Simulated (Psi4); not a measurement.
**MP2.5/pcSseg-1 (density fitting, density fitting for correlation) run of CH3N (methanimine)**

What is the vertical electron affinity of CH3N (methanimine) at MP2.5/pcSseg-1 (density fitting, density fitting for correlation)? 

Program for the calculation: Psi4 1.11.

6 further runs of the same task are left out: 2 that didn't finish, 4 set aside as unsound or not needed.

**What is known from experiment.**

The vibrational fundamentals are the best established values. They were measured by infrared absorption at $3.2\ \mathrm{K}$ on molecules isolated in solid para-hydrogen [2]. The matrix was deposited from methylamine, $\mathrm{Cl_2}$ and para-hydrogen, then photolysed to release Cl atoms and irradiated in the infrared [2]. Nine lines were assigned to methanimine, whose spectrum in this host was already known [2]; they match the nine modes of the molecule.

The N–H stretch lies at $3260.2\ \mathrm{cm^{-1}}$ and the two C–H stretches at $3022.4$ and $2912.1\ \mathrm{cm^{-1}}$ [2]. The C=N stretch is at $1637.4\ \mathrm{cm^{-1}}$, the $\mathrm{CH_2}$ scissor at $1450.2\ \mathrm{cm^{-1}}$ and the H–N–C bend at $1343.3\ \mathrm{cm^{-1}}$ [2]. The three lowest fundamentals are at $1125.1$, $1060.3$ and $1056.9\ \mathrm{cm^{-1}}$ [2]. The last two are an in-plane and an out-of-plane mode, so they are better matched by symmetry than by order.

Para-hydrogen perturbs the molecule little, and the gas-phase band origins lie within about $3\ \mathrm{cm^{-1}}$ of these lines. Anharmonicity matters far more: harmonic wavenumbers lie above the fundamentals, by roughly $100$ to $200\ \mathrm{cm^{-1}}$ for the N–H and C–H stretches and by some tens or less for the other modes.

The geometry comes from reference works and is not a fine test of a calculation. The C=N bond length is $1.273\ \mathrm{Å}$ and the N–H length $1.023\ \mathrm{Å}$ [4]; the H–N–C angle is $110.5^\circ$ [3].

The compiled first ionisation energy is $9.9\ \mathrm{eV}$ [1]. This is close to the known adiabatic threshold; the vertical energy is higher by about half an electronvolt.

The separate C–H lengths are doubtful. An older structure gives $1.081\ \mathrm{Å}$ for the bond anti to N–H and $1.103\ \mathrm{Å}$ for the syn bond [4]. The syn bond is indeed the longer, but the difference of $0.022\ \mathrm{Å}$ is several times too large. Their mean, $1.092\ \mathrm{Å}$, is the safer figure for comparison.

Sources

[1] a printed reference work, on gas-phase proton affinities and ionisation energies
[2] "A chemical link between methylamine and methylene imine and implications for interstellar glycine formation" (2022, doi:10.1038/s42004-022-00677-5)
[3] a printed reference work, on equilibrium geometries of small hydride molecules
[4] a printed reference work, on calculated and experimental geometries of small molecules

The runs below aren't set against these values.

### 1 The structure to begin with

The species is CH3N (5 atoms), meant as a singlet with charge 0. SMILES: `C=N`. Geometry: relaxed at PBE0-D4/def2-TZVP.

Bond lengths: C1–N2 1.261 Å, C1–H3 1.096 Å, C1–H4 1.092 Å, N2–H5 1.021 Å. Angles: C1–N2–H5 111.0°, N2–C1–H3 124.9°, N2–C1–H4 118.8°, H3–C1–H4 116.3°.

### 2 The energy at MP2.5/pcSseg-1 (density fitting, density fitting for correlation)

File ch3n.xyz:

```xyz
5
CH3N
C     -0.037200    -0.386500     0.038000
N      0.623200     0.654300    -0.225900
H     -1.090200    -0.400600     0.342700
H      0.457500    -1.356900    -0.036200
H      0.046700     1.489800    -0.118600
```

File ch3n.py:

```python
import psi4

psi4.set_memory(1600000000)
psi4.set_num_threads(1)
psi4.core.set_output_file('output.dat', False)

with open('ch3n.xyz') as f:
    atoms = ''.join(f.readlines()[2:])
molecule = psi4.geometry('0 1\n' + atoms + 'no_reorient\nno_com')

options = {'reference': 'rhf', 'scf_type': 'df', 'freeze_core': True, 'mp_type': 'df'}
psi4.set_options(options)

e = psi4.energy("mp2.5/pcSseg-1")
print('E =', round(e, 9))
```

The run is started by

```console
$ python ch3n.py
```

output.dat:

```text
[...]
  Running in c1 symmetry.
[...]
  Nuclear repulsion =   33.051917185351492
[...]
  Multiplicity = 1
[...]
  Nalpha       = 8
  Nbeta        = 8
[...]
    Number of basis functions: 49
[...]
   @DF-RHF iter   1:   -93.95338576275019   -6.55601e-01   7.20372e-03 DIIS/ADIIS
[...]
   @DF-RHF iter  11:   -94.01713652131444   -8.99547e-12   6.77508e-09 DIIS
[...]
    Orbital Energies [Eh]
    ---------------------
    Doubly Occupied:
       1A    -15.555446     2A    -11.278798     3A     -1.214907
       4A     -0.842637     5A     -0.686754     6A     -0.605062
       7A     -0.451297     8A     -0.429047
[...]
  @DF-RHF Final Energy:   -94.01713652131444
   => Energetics <=
    Nuclear Repulsion Energy =             33.0519171853514919
    One-Electron Energy =                -192.0102106685531567
    Two-Electron Energy =                  64.9411569618872164
    Total Energy =                        -94.0171365213144412
[...]
 Multipole Moments:
 ------------------------------------------------------------------------------------
     Multipole            Electronic (a.u.)      Nuclear  (a.u.)        Total (a.u.)
 ------------------------------------------------------------------------------------
 L = 1.  Multiply by 2.5417464519 to convert [e a0] to [Debye]
 Dipole X            :         -7.5618854            6.7145749           -0.8473105
 Dipole Y            :         -3.9868375            3.7669801           -0.2198574
 Dipole Z            :          2.4621663           -2.2022868            0.2598795
 Magnitude           :                                                    0.9131318
[...]
	DF-MP2 Total Energy (a.u.)         :   -94.32943768454595
[...]
	DF-MP3 Total Energy (a.u.)         :   -94.34447952397281
[...]
```

Standard output:

```text
E = -94.336958604
```

Run time: 1.3 s. Hardware: 1 thread of Intel Xeon 6975P-C (Granite Rapids), shared host; peak memory 0.2 GiB.

### 3 The doublet anion

File calc.dat:

```
memory 1600 MB

molecule system {
  -1 2
  C
  N 1 r2
  H 1 r3 2 a3
  H 1 r4 3 a4 2 d4
  H 2 r5 1 a5 4 d5

  r2 = 1.26057
  r3 = 1.096289
  a3 = 124.89042
  r4 = 1.091746
  a4 = 116.2758
  d4 = 179.9989
  r5 = 1.020748
  a5 = 110.97286
  d5 = 179.99943
  no_reorient
  no_com
}

set globals {
  reference   uhf
  scf_type    df
  freeze_core true
  mp_type     df
}

energy("mp2.5/pcSseg-1")
```

The run is started by

```console
$ psi4 -i calc.dat -o calc.out -n 1
```

calc.out:

```text
[...]
  Running in c1 symmetry.
[...]
  Nuclear repulsion =   33.051912446804280
[...]
  Multiplicity = 2
[...]
  Nalpha       = 9
  Nbeta        = 8
[...]
    Number of basis functions: 49
[...]
   @DF-UHF iter   1:   -93.73445888339569   -4.36675e-01   1.17619e-02 ADIIS/DIIS
[...]
   @DF-UHF iter  16:   -93.90676803525587   -5.54223e-13   4.40094e-09 DIIS
[...]
   @S^2 Observed:                7.622330092E-01
[...]
    Orbital Energies [Eh]
    ---------------------
    Alpha Occupied:
       1A    -15.211000     2A    -10.933649     3A     -0.909217
       4A     -0.557641     5A     -0.375486     6A     -0.296936
       7A     -0.236976     8A     -0.129119     9A      0.066300
    Alpha Virtual:
      10A      0.388883    11A      0.407488    12A      0.455099
      13A      0.630104    14A      0.835460    15A      0.937601
      16A      0.954515    17A      1.001535    18A      1.075109
      19A      1.149662    20A      1.196697    21A      1.213785
      22A      1.291994    23A      1.392225    24A      1.775965
      25A      1.913402    26A      2.018600    27A      2.220337
[...]
  @DF-UHF Final Energy:   -93.90676803525587
   => Energetics <=
    Nuclear Repulsion Energy =             33.0519124468042804
    One-Electron Energy =                -197.0031795072393379
    Two-Electron Energy =                  70.0444990251791779
    Total Energy =                        -93.9067680352558654
  UHF NO Occupations:
  HONO-2 :    7  A 1.9985472
  HONO-1 :    8  A 1.9966547
[...]
 Multipole Moments:
 ------------------------------------------------------------------------------------
     Multipole            Electronic (a.u.)      Nuclear  (a.u.)        Total (a.u.)
 ------------------------------------------------------------------------------------
 L = 1.  Multiply by 2.5417464519 to convert [e a0] to [Debye]
 Dipole X            :          0.0000005            0.0000079            0.0000084
 Dipole Y            :         -0.2418614            0.7525340            0.5106726
 Dipole Z            :          1.1873971           -1.3154888           -0.1280918
 Magnitude           :                                                    0.5264922
[...]
	DF-SCS-MP2 Total Energy (a.u.)     :   -94.21616441211154
	DF-SOS-MP2 Total Energy (a.u.)     :   -94.21369681818145
	DF-SCS(N)-MP2 Total Energy (a.u.)  :   -94.04445723688724
[...]
	DF-MP2 Total Energy (a.u.)         :   -94.22109959997169
[...]
	DF-MP3 Total Energy (a.u.)         :   -94.23725408378854
[...]
```

It took 1.4 s on 1 thread of Intel Xeon 6975P-C (Granite Rapids), shared host; peak memory 0.2 GiB.

### 4 Outcome

Level: MP2.5/pcSseg-1 (density fitting, density fitting for correlation), 2 core orbitals frozen.

| quantity | value |
| --- | --- |
| singlet CH3N: total energy | -94.33696 Eh |
| singlet CH3N: HOMO energy (Hartree–Fock orbitals) | -11.67 eV |
| singlet CH3N: LUMO energy (Hartree–Fock orbitals) | 4.06 eV |
| singlet CH3N: HOMO–LUMO gap (Hartree–Fock orbitals) | 15.73 eV |
| singlet CH3N: correlation energy (2 core orbitals frozen) | -319.8 mEh |
| doublet anion: total energy | -94.22918 Eh |
| doublet anion: HOMO energy (Hartree–Fock orbitals) (highest over α and β) | 1.80 eV |
| doublet anion: LUMO energy (Hartree–Fock orbitals) (lowest over α and β) | 10.58 eV |
| doublet anion: correlation energy (2 core orbitals frozen) | -322.4 mEh |
| doublet anion: ⟨S²⟩ of the reference determinant | 0.762 |
| vertical electron affinity (to the doublet anion) | -2.933 eV |

The anion lies 2.93 eV (283 kJ/mol) above the neutral: the electron isn't bound at this level, and such a value depends on the basis. Without diffuse functions anions come out too high. The HOMO (doublet anion) lies at positive energy, 1.80 eV: the electron is unbound at this level or held by a compact basis; values depend on the basis.
